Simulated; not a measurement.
# BPO4: straining the crystal, uniaxial strain along a, part 3 of 4

Aim: apply uniaxial strain along a to BPO4 from -3 to +3 %, where the lengths of b and c and the atoms relax, the angles are held, and follow energy, stress and any gap.

DFT PBE, scalar-relativistic, plane waves, PAW. The steps go on from the part before.

### 6 At -2.0 %

Contents of input.yaml:

```yaml
crystal:
  lattice:
    - [4.3468248151, 0.0, 0.0]
    - [0.0, 4.4577132032, 0.0]
    - [0.0, 0.0, 6.7412575177]
  atoms:
    - { symbol: B, position: [0.5, 0.0, 0.2502656493] }
    - { symbol: B, position: [0.0, 0.5, 0.7502656493] }
    - { symbol: P, position: [0.0, 0.0, -0.0004158526] }
    - { symbol: P, position: [0.5, 0.5, 0.4995841474] }
    - { symbol: O, position: [0.259038861, 0.1352779047, 0.127006276] }
    - { symbol: O, position: [0.6355334929, 0.2410857234, 0.3730688257] }
    - { symbol: O, position: [0.740961139, 0.8647220953, 0.127006276] }
    - { symbol: O, position: [0.3644665071, 0.7589142766, 0.3730688257] }
    - { symbol: O, position: [0.759038861, 0.6352779047, 0.627006276] }
    - { symbol: O, position: [0.1355334929, 0.7410857234, 0.8730688257] }
    - { symbol: O, position: [0.240961139, 0.3647220953, 0.627006276] }
    - { symbol: O, position: [0.8644665071, 0.2589142766, 0.8730688257] }
basis:
  ecutwfc: 420
kpoints:
  mp_grid: { grid: [6, 6, 4] }
hamiltonian:
  xc: pbe
scf:
  occupations: { method: gaussian, width: 0.02 }
output:
  forces: true
  stress: true
  eigenvalues: true
relax:
  adjacent_minimum: "off"
  f_tol: 0.008
  max_steps: 40
  cell: { stress_tol: 0.015, fix: [a, angles] }
```

Launch:

```sh
dft run input.yaml --threads 1 --pin off --max-ram 2560MiB --backend cpu --events-out ev --progress --plain --runs-dir out
```

Log:

```text
Warning: RAYON_NUM_THREADS=1 ignored (pool sized by the plan → 1); use --threads N
Engine: dft, x86_64-unknown-linux-gnu
Pseudopotentials: kind: paw
Pseudopotential: B, paw, valence charge 3, recommended cutoff 420 eV (normal), B.paw
Pseudopotential: P, paw, valence charge 5, recommended cutoff 420 eV (normal), P.paw
Pseudopotential: O, paw, valence charge 6, recommended cutoff 420 eV (normal), O.paw
Functional definition: PBE
  parameter kappa = 0.804
  parameter beta = 0.06672455060314922
  exchange = pbe_x(kappa = kappa, mu = beta*pi^2/3)
  correlation = pbe_c(beta = beta)
Crystal: 12 atoms, lattice volume = 130.625 Å³
Basis set: ecut = 420 eV, 2571 PW (Γ), exchange–correlation on 60×60×96 points (8 copies of the dense FFT grid, shifted against one another)
Bands: 44, of which v1, the nominal top of the filled ones, is band 32 counted from 1 (31 counted from 0)
Symmetry: 4 space group operations
Space group: C2 (ITA 5), of the structure as read, at distance tolerance 5.1e-5 Å
k-points: 60 of 144 (time reversal used)
Non-local potential: B, projectors of the file, l = 0: 2, l = 1: 2, l = 2: 1
Non-local potential: P, projectors of the file, l = 0: 2, l = 1: 2, l = 2: 2
Non-local potential: O, projectors of the file, l = 0: 2, l = 1: 2, l = 2: 1
PAW form: soft (Blöchl's): semilocal exchange-correlation on the pseudo side does not see the compensation charge
PAW one-centre angular grid: B, 110 points (default); XC on 64 Gauss nodes
PAW one-centre angular grid: P, 110 points (default); XC on 64 Gauss nodes
PAW one-centre angular grid: O, 110 points (default); XC on 64 Gauss nodes
Initial density: superposition of atomic densities (neutral atoms: chi_scale 0, normalization atom), corrected by the library's trained network
Initial wavefunctions: pseudopotential atomic-orbital guess
Functional: x = pbe(κ = 0.804, μ = 0.2195149727645171), c = pbe(β = 0.06672455060314922)
SCF iter   1: F=—  HF=-6370.270712 eV  |F-HF|=—  |Δ(HF+E_count)|=         —  Δρ=1.65e-3  dr2=9.57e-4  ethr=1.77e-3  ⟨swp⟩=8.8  Hψ=14962  notcnv=0  defer=38
preconditioner: auto → Resta (q_TF=auto, 2.422 Å⁻¹)  ε∞=3.1  [insulator: Δε(μ)=7.212 eV  Ē_g=17.873 eV  σ=0.020 eV  W_gap=1.00  n_scr=36 (ndim 8)  ℏωp=26.0 eV  f_vac=0.145  D(μ)=0.00/eV (n_scr^D=0)  ε∞_Penn≈3.1]
SCF iter   2: F=—  HF=-6370.274026 eV  |F-HF|=—  |Δ(HF+E_count)|=   3.31e-3  Δρ=9.75e-4  dr2=4.33e-4  ethr=1.50e-6  ⟨swp⟩=3.1  Hψ=6511  notcnv=0  defer=240
SCF iter   3: F=—  HF=-6370.274963 eV  |F-HF|=—  |Δ(HF+E_count)|=   9.37e-4  Δρ=2.73e-4  dr2=4.14e-5  ethr=6.76e-7  ⟨swp⟩=2.0  Hψ=3932  notcnv=0  defer=240
SCF iter   4: F=—  HF=-6370.274773 eV  |F-HF|=—  |Δ(HF+E_count)|=   1.90e-4  Δρ=8.48e-5  dr2=7.77e-6  ethr=6.47e-8  ⟨swp⟩=2.0  Hψ=4277  notcnv=0  defer=240
SCF iter   5: F=—  HF=-6370.274775 eV  |F-HF|=—  |Δ(HF+E_count)|=   1.35e-6  Δρ=3.97e-5  dr2=1.53e-6  ethr=1.21e-8  ⟨swp⟩=2.0  Hψ=3751  notcnv=0  defer=240
SCF iter   6: F=—  HF=-6370.274775 eV  |F-HF|=—  |Δ(HF+E_count)|=   6.18e-8  Δρ=1.56e-5  dr2=2.53e-7  ethr=2.39e-9  ⟨swp⟩=2.0  Hψ=3997  notcnv=0  defer=240
SCF iter   7: F=-6370.274775 eV  HF=-6370.274775 eV  |F-HF|=6.52e-10  |Δ(HF+E_count)|=   4.43e-8  Δρ=3.93e-6  dr2=1.63e-8  ethr=1.56e-10  ⟨swp⟩=14.6  Hψ=13814  notcnv=0
SCF 1 converged in 7 iterations: F = -6370.274775 eV  dr2 = 1.63e-8
relax step   1: F+E_penalty+E_count = -6370.27477496 eV  Δ(F+E_penalty+E_count) = +0.000e0 eV  max|allowed force component| = 5.372e-1 eV/Å  Δτ_max = 0.0000 Å  P = +0.502 GPa  Ω = 130.625 Å³  fix = [a, alpha, beta, gamma]  reactions: a +3.797 GPa; gamma -0.615 GPa/rad  (7 SCF iters, dr2 threshold 1.00e-7 eV, accepted)
[... from here on, the SCF cycles and remarks between the steps are left out ...]
relax step   2: F+E_penalty+E_count = -6370.28549786 eV  Δ(F+E_penalty+E_count) = -1.072e-2 eV  max|allowed force component| = 3.219e-1 eV/Å  Δτ_max = 0.0040 Å  P = +0.776 GPa  Ω = 130.159 Å³  energy of the carried Pulay correction = +2.212e-3 eV  fix = [a, alpha, beta, gamma]  reactions: a +3.406 GPa; gamma -0.401 GPa/rad  (4 SCF iters, dr2 threshold 1.20e-6 eV, accepted)
relax step   3: F+E_penalty+E_count = -6370.29236469 eV  Δ(F+E_penalty+E_count) = -6.867e-3 eV  max|allowed force component| = 2.311e-2 eV/Å  Δτ_max = 0.0063 Å  P = +0.856 GPa  Ω = 129.655 Å³  energy of the carried Pulay correction = +4.616e-3 eV  fix = [a, alpha, beta, gamma]  reactions: a +2.569 GPa; gamma +0.026 GPa/rad  (5 SCF iters, dr2 threshold 1.20e-6 eV, accepted)
relax step   4: F+E_penalty+E_count = -6370.29299132 eV  Δ(F+E_penalty+E_count) = -6.266e-4 eV  max|allowed force component| = 1.324e-2 eV/Å  Δτ_max = 0.0014 Å  P = +0.871 GPa  Ω = 129.550 Å³  energy of the carried Pulay correction = +5.116e-3 eV  fix = [a, alpha, beta, gamma]  reactions: a +2.538 GPa; gamma +0.002 GPa/rad  (5 SCF iters, dr2 threshold 3.34e-8 eV, accepted)
relax step   5: F+E_penalty+E_count = -6370.29311384 eV  Δ(F+E_penalty+E_count) = -1.225e-4 eV  max|allowed force component| = 1.451e-2 eV/Å  Δτ_max = 0.0022 Å  P = +0.695 GPa  Ω = 129.523 Å³  energy of the carried Pulay correction = +5.248e-3 eV  fix = [a, alpha, beta, gamma]  (6 SCF iters, dr2 threshold 1.21e-8 eV, rejected (line search))
relax step   6: F+E_penalty+E_count = -6370.29324466 eV  Δ(F+E_penalty+E_count) = -2.533e-4 eV  max|allowed force component| = 1.981e-3 eV/Å  Δτ_max = 0.0011 Å  P = +0.834 GPa  Ω = 129.505 Å³  energy of the carried Pulay correction = +5.332e-3 eV  fix = [a, alpha, beta, gamma]  reactions: a +2.485 GPa; gamma +0.003 GPa/rad  (8 SCF iters, accepted)
relax step   7: F+E_penalty+E_count = -6370.28882702 eV  Δ(F+E_penalty+E_count) = +4.418e-3 eV  max|allowed force component| = 1.658e-3 eV/Å  Δτ_max = 0.0000 Å  P = +0.767 GPa  Ω = 129.505 Å³  fix = [a, alpha, beta, gamma]  reactions: a +2.442 GPa; gamma +0.002 GPa/rad  stress off target by 1.34e-1 GPa on what of the cell is left free  SCF on the basis re-selected at this cell (its energy is not comparable with the rows above)  (6 SCF iters)
relax step   8: F+E_penalty+E_count = -6370.28934484 eV  Δ(F+E_penalty+E_count) = -5.178e-4 eV  max|allowed force component| = 4.858e-4 eV/Å  Δτ_max = 0.0010 Å  P = +0.796 GPa  Ω = 129.407 Å³  energy of the carried Pulay correction = +4.607e-4 eV  fix = [a, alpha, beta, gamma]  reactions: a +2.393 GPa; gamma +0.001 GPa/rad  (5 SCF iters, dr2 threshold 4.52e-8 eV, accepted)
relax step   9: F+E_penalty+E_count = -6370.28886233 eV  Δ(F+E_penalty+E_count) = +4.825e-4 eV  max|allowed force component| = 4.708e-4 eV/Å  Δτ_max = 0.0000 Å  P = +0.792 GPa  Ω = 129.407 Å³  fix = [a, alpha, beta, gamma]  reactions: a +2.392 GPa; gamma +0.001 GPa/rad  stress off target by 1.49e-2 GPa on what of the cell is left free  SCF on the basis re-selected at this cell (its energy is not comparable with the rows above)  (6 SCF iters)
basis re-selected at this cell: Δ(F+E_penalty+E_count) = +4.825e-4 eV, ΔP = -0.004 GPa vs the last step (what re-selecting the basis moved, of the pressure what is left beyond the Pulay correction that the steps carried, after the strain that the cell walked since its last selection, with what the two solves' SCF thresholds leave and, on support functions, any second-order correction that the steps lacked; it is no measure of the basis error at this ecutwfc). This SCF's stress stands 1.49e-2 GPa from its target on what of the cell is left free (relax.cell.stress_tol is 1.50e-2 GPa) and its largest allowed force component is 4.71e-4 eV/Å (relax.f_tol is 8.00e-3 eV/Å): within both
SCF converged after 6 iterations
Free energy (F): -6370.288862 eV
Harris-Foulkes:  -6370.288862 eV  (|F-HF|=9.09e-13)
Internal energy: -6370.288862 eV  (E = F + TS)
E sigma→0 (E₀):  -6370.288862 eV
Fermi energy:    6.291701 eV
--- Per-component energies (eV) ---
  E_band       = -297.351539
  E_kinetic    = 1676.262151
  E_local      = -4017.843111  (includes V_loc(G=0)·N_el)
  E_nonlocal   = 467.217655
  E_hartree    = 1422.796171
  E_xc         = -780.206836
  E_vxc        = -954.724997  (∫ρ·V_xc dr)
  E_paw        = -2566.716433  (= ΣΔE_a)
  E_vpaw       = -313.875997  (= ΣTr[D̂ρ^β])
  E_aug_tail   = 0.020412  (compensation charges beyond the density's cutoff)
  E_ewald      = -2571.818871
  E_smearing   = -0.000000  (= −TS)
  E_closure    = -0.000000  (closes the sum)
  Σ components = -6370.288862   (vs F -6370.288862, Δ=0.00e0)
--- Forces (eV/Å), atoms counted from 1 ---
  atom   1  B      0.00000000     0.00000000    -0.00008089
  atom   2  B      0.00000000     0.00000000    -0.00008089
  atom   3  P      0.00000000     0.00000000     0.00047083
  atom   4  P      0.00000000     0.00000000     0.00047083
  atom   5  O     -0.00025264     0.00007609    -0.00028268
  atom   6  O      0.00000600     0.00030803     0.00008774
  atom   7  O      0.00025264    -0.00007609    -0.00028268
  atom   8  O     -0.00000600    -0.00030803     0.00008774
  atom   9  O     -0.00025264     0.00007609    -0.00028268
  atom  10  O      0.00000600     0.00030803     0.00008774
  atom  11  O      0.00025264    -0.00007609    -0.00028268
  atom  12  O     -0.00000600    -0.00030803     0.00008774
  max |Σ_I F_I| component: 1.03e-7 eV/Å
--- Stress (GPa, compression-positive) ---
        2.392470      -0.001127       0.000000
       -0.001095      -0.014941       0.000000
        0.000000       0.000000      -0.000897
  P = ⅓ Tr σ = 0.7922 GPa (7.922 kbar)
--- Band table (eV; the first three rows and the last of 60) ---
  k-point 0: bands = ["-18.3533", "-17.4219", "-16.4794", "-15.2199", "-15.1678", "-15.1073", "-15.0934", "-14.9419", "-8.1297", "-5.7131", "-5.2732", "-4.2971", "-4.2700", "-3.6767", "-3.3972", "-3.3291", "-0.5608", "-0.3099", "0.0552", "0.3203", "0.3410", "0.4025", "0.5286", "0.7015", "1.0143", "1.4148", "1.4861", "1.5543", "2.4134", "2.4387", "2.6193", "2.6588", "9.9246", "11.1327", "12.0916", "12.1995", "12.3917", "12.5817", "13.0765", "13.1874", "14.4146", "15.2717", "16.2548", "16.4189"]
[... 3 lines left out ...]
--- Relaxed structure (7 steps of the walk, 6 accepted, 2 SCFs on fresh bases) ---
  F+E_penalty+E_count = -6370.28886233 eV   max|allowed force component| = 4.708e-4 eV/Å   (the final SCF, on the basis selected at the relaxed cell)
  cell:  # Å, volume = 129.4071 Å³
    - [4.3468248151, 7.332542336062525e-112, 7.577550291992534e-82]
    - [7.5195969874247e-112, 4.4050532366247035, 5.652300356324215e-127]
    - [1.1751616419919914e-81, 8.54779357317471e-127, 6.758260095887408]
  atoms:
    - { symbol: B, position: [0.5000000000000001, -2.862894603179839e-20, 0.25053224723705775] }
    - { symbol: B, position: [4.590244239254993e-20, 0.5000000000000001, 0.7505322472370578] }
    - { symbol: P, position: [-6.979590310982074e-20, -2.862894603179839e-20, -0.0008212219619401579] }
    - { symbol: P, position: [0.5000000000000001, 0.5000000000000001, 0.4991787780380598] }
    - { symbol: O, position: [0.2592127606996267, 0.13795682364711184, 0.12706338185113283] }
    - { symbol: O, position: [0.638473758256394, 0.2410320206765775, 0.3730811055613083] }
    - { symbol: O, position: [0.7407872393003736, 0.8620431763528884, 0.12706338185113283] }
    - { symbol: O, position: [0.36152624174360626, 0.7589679793234225, 0.3730811055613083] }
    - { symbol: O, position: [0.7592127606996266, 0.637956823647112, 0.6270633818511326] }
    - { symbol: O, position: [0.13847375825639385, 0.7410320206765777, 0.8730811055613084] }
    - { symbol: O, position: [0.2407872393003734, 0.36204317635288824, 0.6270633818511326] }
    - { symbol: O, position: [0.8615262417436061, 0.2589679793234226, 0.8730811055613084] }
```

It took 4.3 min on 1 thread of Intel Xeon Platinum 8488C (Sapphire Rapids), shared host.


### 7 The cell strained by +2.0 %

Contents of input.yaml:

```yaml
crystal:
  lattice:
    - [4.5242462361, 0.0, 0.0]
    - [0.0, 4.413357848, 0.0]
    - [0.0, 0.0, 6.6741803285]
  atoms:
    - { symbol: B, position: [0.5, 0.0, 0.2497370083] }
    - { symbol: B, position: [0.0, 0.5, 0.7497370083] }
    - { symbol: P, position: [0.0, 0.0, 0.0004181515] }
    - { symbol: P, position: [0.5, 0.5, 0.5004181515] }
    - { symbol: O, position: [0.2586616316, 0.1298657705, 0.1268916475] }
    - { symbol: O, position: [0.62963076, 0.2412029051, 0.3730307726] }
    - { symbol: O, position: [0.7413383684, 0.8701342295, 0.1268916475] }
    - { symbol: O, position: [0.37036924, 0.7587970949, 0.3730307726] }
    - { symbol: O, position: [0.7586616316, 0.6298657705, 0.6268916475] }
    - { symbol: O, position: [0.12963076, 0.7412029051, 0.8730307726] }
    - { symbol: O, position: [0.2413383684, 0.3701342295, 0.6268916475] }
    - { symbol: O, position: [0.87036924, 0.2587970949, 0.8730307726] }
basis:
  ecutwfc: 420
kpoints:
  mp_grid: { grid: [6, 6, 4] }
hamiltonian:
  xc: pbe
scf:
  occupations: { method: gaussian, width: 0.02 }
output:
  forces: true
  stress: true
  eigenvalues: true
relax:
  adjacent_minimum: "off"
  f_tol: 0.008
  max_steps: 40
  cell: { stress_tol: 0.015, fix: [a, angles] }
```

Launch:

```sh
dft run input.yaml --threads 1 --pin off --max-ram 2560MiB --backend cpu --events-out ev --progress --plain --runs-dir out
```

Log:

```text
Warning: RAYON_NUM_THREADS=1 ignored (pool sized by the plan → 1); use --threads N
[... 10 set-up lines as earlier in the session ...]
Crystal: 12 atoms, lattice volume = 133.264 Å³
Basis set: ecut = 420 eV, 2627 PW (Γ), exchange–correlation on 64×60×90 points (8 copies of the dense FFT grid, shifted against one another)
Bands: 44, of which v1, the nominal top of the filled ones, is band 32 counted from 1 (31 counted from 0)
[... 2 set-up lines as earlier in the session ...]
k-points: 60 of 144 (time reversal used)
[... 10 set-up lines as earlier in the session ...]
SCF iter   1: F=—  HF=-6370.270983 eV  |F-HF|=—  |Δ(HF+E_count)|=         —  Δρ=1.67e-3  dr2=1.04e-3  ethr=1.77e-3  ⟨swp⟩=8.9  Hψ=14963  notcnv=0  defer=48
preconditioner: auto → Resta (q_TF=auto, 2.414 Å⁻¹)  ε∞=3.1  [insulator: Δε(μ)=7.172 eV  Ē_g=17.795 eV  σ=0.020 eV  W_gap=1.00  n_scr=36 (ndim 8)  ℏωp=25.7 eV  f_vac=0.159  D(μ)=0.00/eV (n_scr^D=0)  ε∞_Penn≈3.1]
SCF iter   2: F=—  HF=-6370.273935 eV  |F-HF|=—  |Δ(HF+E_count)|=   2.95e-3  Δρ=9.61e-4  dr2=4.22e-4  ethr=1.62e-6  ⟨swp⟩=3.0  Hψ=6251  notcnv=0  defer=239
SCF iter   3: F=—  HF=-6370.274985 eV  |F-HF|=—  |Δ(HF+E_count)|=   1.05e-3  Δρ=2.41e-4  dr2=6.31e-5  ethr=6.59e-7  ⟨swp⟩=2.0  Hψ=4277  notcnv=0  defer=239
SCF iter   4: F=—  HF=-6370.274912 eV  |F-HF|=—  |Δ(HF+E_count)|=   7.30e-5  Δρ=9.75e-5  dr2=1.09e-5  ethr=9.86e-8  ⟨swp⟩=2.5  Hψ=4317  notcnv=0  defer=239
SCF iter   5: F=—  HF=-6370.274914 eV  |F-HF|=—  |Δ(HF+E_count)|=   2.07e-6  Δρ=4.13e-5  dr2=1.76e-6  ethr=1.71e-8  ⟨swp⟩=2.0  Hψ=3848  notcnv=0  defer=239
SCF iter   6: F=—  HF=-6370.274915 eV  |F-HF|=—  |Δ(HF+E_count)|=   2.63e-7  Δρ=1.20e-5  dr2=1.73e-7  ethr=2.76e-9  ⟨swp⟩=2.0  Hψ=4142  notcnv=0  defer=239
SCF iter   7: F=-6370.274915 eV  HF=-6370.274915 eV  |F-HF|=2.57e-8  |Δ(HF+E_count)|=   1.67e-7  Δρ=7.33e-6  dr2=5.30e-8  ethr=1.56e-10  ⟨swp⟩=14.0  Hψ=13718  notcnv=0
SCF 1 converged in 7 iterations: F = -6370.274915 eV  dr2 = 5.30e-8
relax step   1: F+E_penalty+E_count = -6370.27491470 eV  Δ(F+E_penalty+E_count) = +0.000e0 eV  max|allowed force component| = 5.412e-1 eV/Å  Δτ_max = 0.0000 Å  P = -0.401 GPa  Ω = 133.264 Å³  fix = [a, alpha, beta, gamma]  reactions: a -3.754 GPa; gamma +0.616 GPa/rad  (7 SCF iters, dr2 threshold 1.00e-7 eV, accepted)
[... from here on, the SCF cycles and remarks between the steps are left out ...]
relax step   2: F+E_penalty+E_count = -6370.28135699 eV  Δ(F+E_penalty+E_count) = -6.442e-3 eV  max|allowed force component| = 3.233e-1 eV/Å  Δτ_max = 0.0038 Å  P = -0.744 GPa  Ω = 133.748 Å³  energy of the carried Pulay correction = -2.230e-3 eV  fix = [a, alpha, beta, gamma]  reactions: a -3.409 GPa; gamma +0.404 GPa/rad  (5 SCF iters, dr2 threshold 1.20e-6 eV, accepted)
relax step   3: F+E_penalty+E_count = -6370.28366736 eV  Δ(F+E_penalty+E_count) = -2.310e-3 eV  max|allowed force component| = 2.638e-2 eV/Å  Δτ_max = 0.0062 Å  P = -0.844 GPa  Ω = 134.241 Å³  energy of the carried Pulay correction = -4.498e-3 eV  fix = [a, alpha, beta, gamma]  reactions: a -2.556 GPa; gamma -0.018 GPa/rad  (5 SCF iters, dr2 threshold 1.20e-6 eV, accepted)
relax step   4: F+E_penalty+E_count = -6370.28329782 eV  Δ(F+E_penalty+E_count) = +3.695e-4 eV  max|allowed force component| = 1.662e-2 eV/Å  Δτ_max = 0.0015 Å  P = -0.878 GPa  Ω = 134.354 Å³  energy of the carried Pulay correction = -5.014e-3 eV  fix = [a, alpha, beta, gamma]  reactions: a -2.543 GPa; gamma +0.000 GPa/rad  (5 SCF iters, dr2 threshold 4.35e-8 eV, accepted)
relax step   5: F+E_penalty+E_count = -6370.28310126 eV  Δ(F+E_penalty+E_count) = +1.966e-4 eV  max|allowed force component| = 2.043e-3 eV/Å  Δτ_max = 0.0016 Å  P = -0.818 GPa  Ω = 134.410 Å³  energy of the carried Pulay correction = -5.269e-3 eV  fix = [a, alpha, beta, gamma]  reactions: a -2.460 GPa; gamma +0.002 GPa/rad  (5 SCF iters, dr2 threshold 1.73e-8 eV, accepted)
relax step   6: F+E_penalty+E_count = -6370.28907711 eV  Δ(F+E_penalty+E_count) = -5.976e-3 eV  max|allowed force component| = 1.892e-3 eV/Å  Δτ_max = 0.0000 Å  P = -0.739 GPa  Ω = 134.410 Å³  fix = [a, alpha, beta, gamma]  reactions: a -2.423 GPa; gamma +0.003 GPa/rad  stress off target by 1.61e-1 GPa on what of the cell is left free  SCF on the basis re-selected at this cell (its energy is not comparable with the rows above)  (7 SCF iters)
relax step   7: F+E_penalty+E_count = -6370.28851815 eV  Δ(F+E_penalty+E_count) = +5.590e-4 eV  max|allowed force component| = 6.091e-4 eV/Å  Δτ_max = 0.0014 Å  P = -0.791 GPa  Ω = 134.549 Å³  energy of the carried Pulay correction = -6.399e-4 eV  fix = [a, alpha, beta, gamma]  reactions: a -2.385 GPa; gamma +0.005 GPa/rad  (5 SCF iters, dr2 threshold 6.48e-8 eV, accepted)
Step cancelled. What follows is not a result of the run: it is the report of the last solve that finished, which converged after 5 SCF iterations.
Free energy (F): -6370.288518 eV
Harris-Foulkes:  -6370.288518 eV  (|F-HF|=3.76e-9)
Internal energy: -6370.288518 eV  (E = F + TS)
E sigma→0 (E₀):  -6370.288518 eV
Fermi energy:    5.812973 eV
--- Per-component energies (eV) ---
  E_band       = -322.107023
  E_kinetic    = 1674.242746
  E_local      = -4172.944293  (includes V_loc(G=0)·N_el)
  E_nonlocal   = 466.908239
  E_hartree    = 1488.606552
  E_xc         = -779.458180
  E_vxc        = -953.730762  (∫ρ·V_xc dr)
  E_paw        = -2566.660011  (= ΣΔE_a)
  E_vpaw       = -313.814492  (= ΣTr[D̂ρ^β])
  E_aug_tail   = 0.020367  (compensation charges beyond the density's cutoff)
  E_ewald      = -2481.003936
  E_smearing   = -0.000000  (= −TS)
  E_closure    = 0.000000  (closes the sum)
  Σ components = -6370.288518   (vs F -6370.288518, Δ=0.00e0)
--- Forces (eV/Å), atoms counted from 1 ---
  atom   1  B     -0.00000000    -0.00000000     0.00054488
  atom   2  B     -0.00000000    -0.00000000     0.00054488
  atom   3  P     -0.00000000     0.00000000    -0.00060689
  atom   4  P     -0.00000000     0.00000000    -0.00060689
  atom   5  O     -0.00059526    -0.00025404    -0.00050858
  atom   6  O     -0.00020888     0.00058715     0.00054615
  atom   7  O      0.00059526     0.00025404    -0.00050858
  atom   8  O      0.00020888    -0.00058715     0.00054615
  atom   9  O     -0.00059526    -0.00025404    -0.00050858
  atom  10  O     -0.00020888     0.00058715     0.00054615
  atom  11  O      0.00059526     0.00025404    -0.00050858
  atom  12  O      0.00020888    -0.00058715     0.00054615
  max |Σ_I F_I| component: 2.62e-5 eV/Å
--- Stress (GPa, compression-positive) ---
       -3.114980      -0.002966       0.000000
       -0.002953      -0.723742       0.000000
        0.000000       0.000000      -0.750249
  P = ⅓ Tr σ = -1.5297 GPa (-15.297 kbar)
--- Band table (eV; the first three rows and the last of 60) ---
  k-point 0: bands = ["-18.6721", "-17.7540", "-16.7909", "-15.6283", "-15.5826", "-15.5143", "-15.5069", "-15.2574", "-8.6425", "-6.1407", "-5.7345", "-4.7363", "-4.7123", "-4.0780", "-3.8526", "-3.7881", "-0.9119", "-0.6864", "-0.3192", "-0.0755", "-0.0520", "0.1144", "0.2381", "0.4532", "0.8821", "0.9338", "1.0043", "1.1230", "2.1104", "2.1327", "2.1734", "2.2183", "9.4076", "10.7282", "11.8586", "11.9514", "12.0564", "12.0854", "12.5183", "12.6303", "13.5603", "14.6698", "15.8525", "16.1457"]
[... 3 lines left out ...]
End of that report.
Error: SIGTERM received: cancelled by the caller after 7 completed ionic steps
```

Wall time 3.4 min (1 thread of Intel Xeon Platinum 8488C (Sapphire Rapids), shared host).

It was stopped at the time limit.

(Continued in part 4 of 4.)
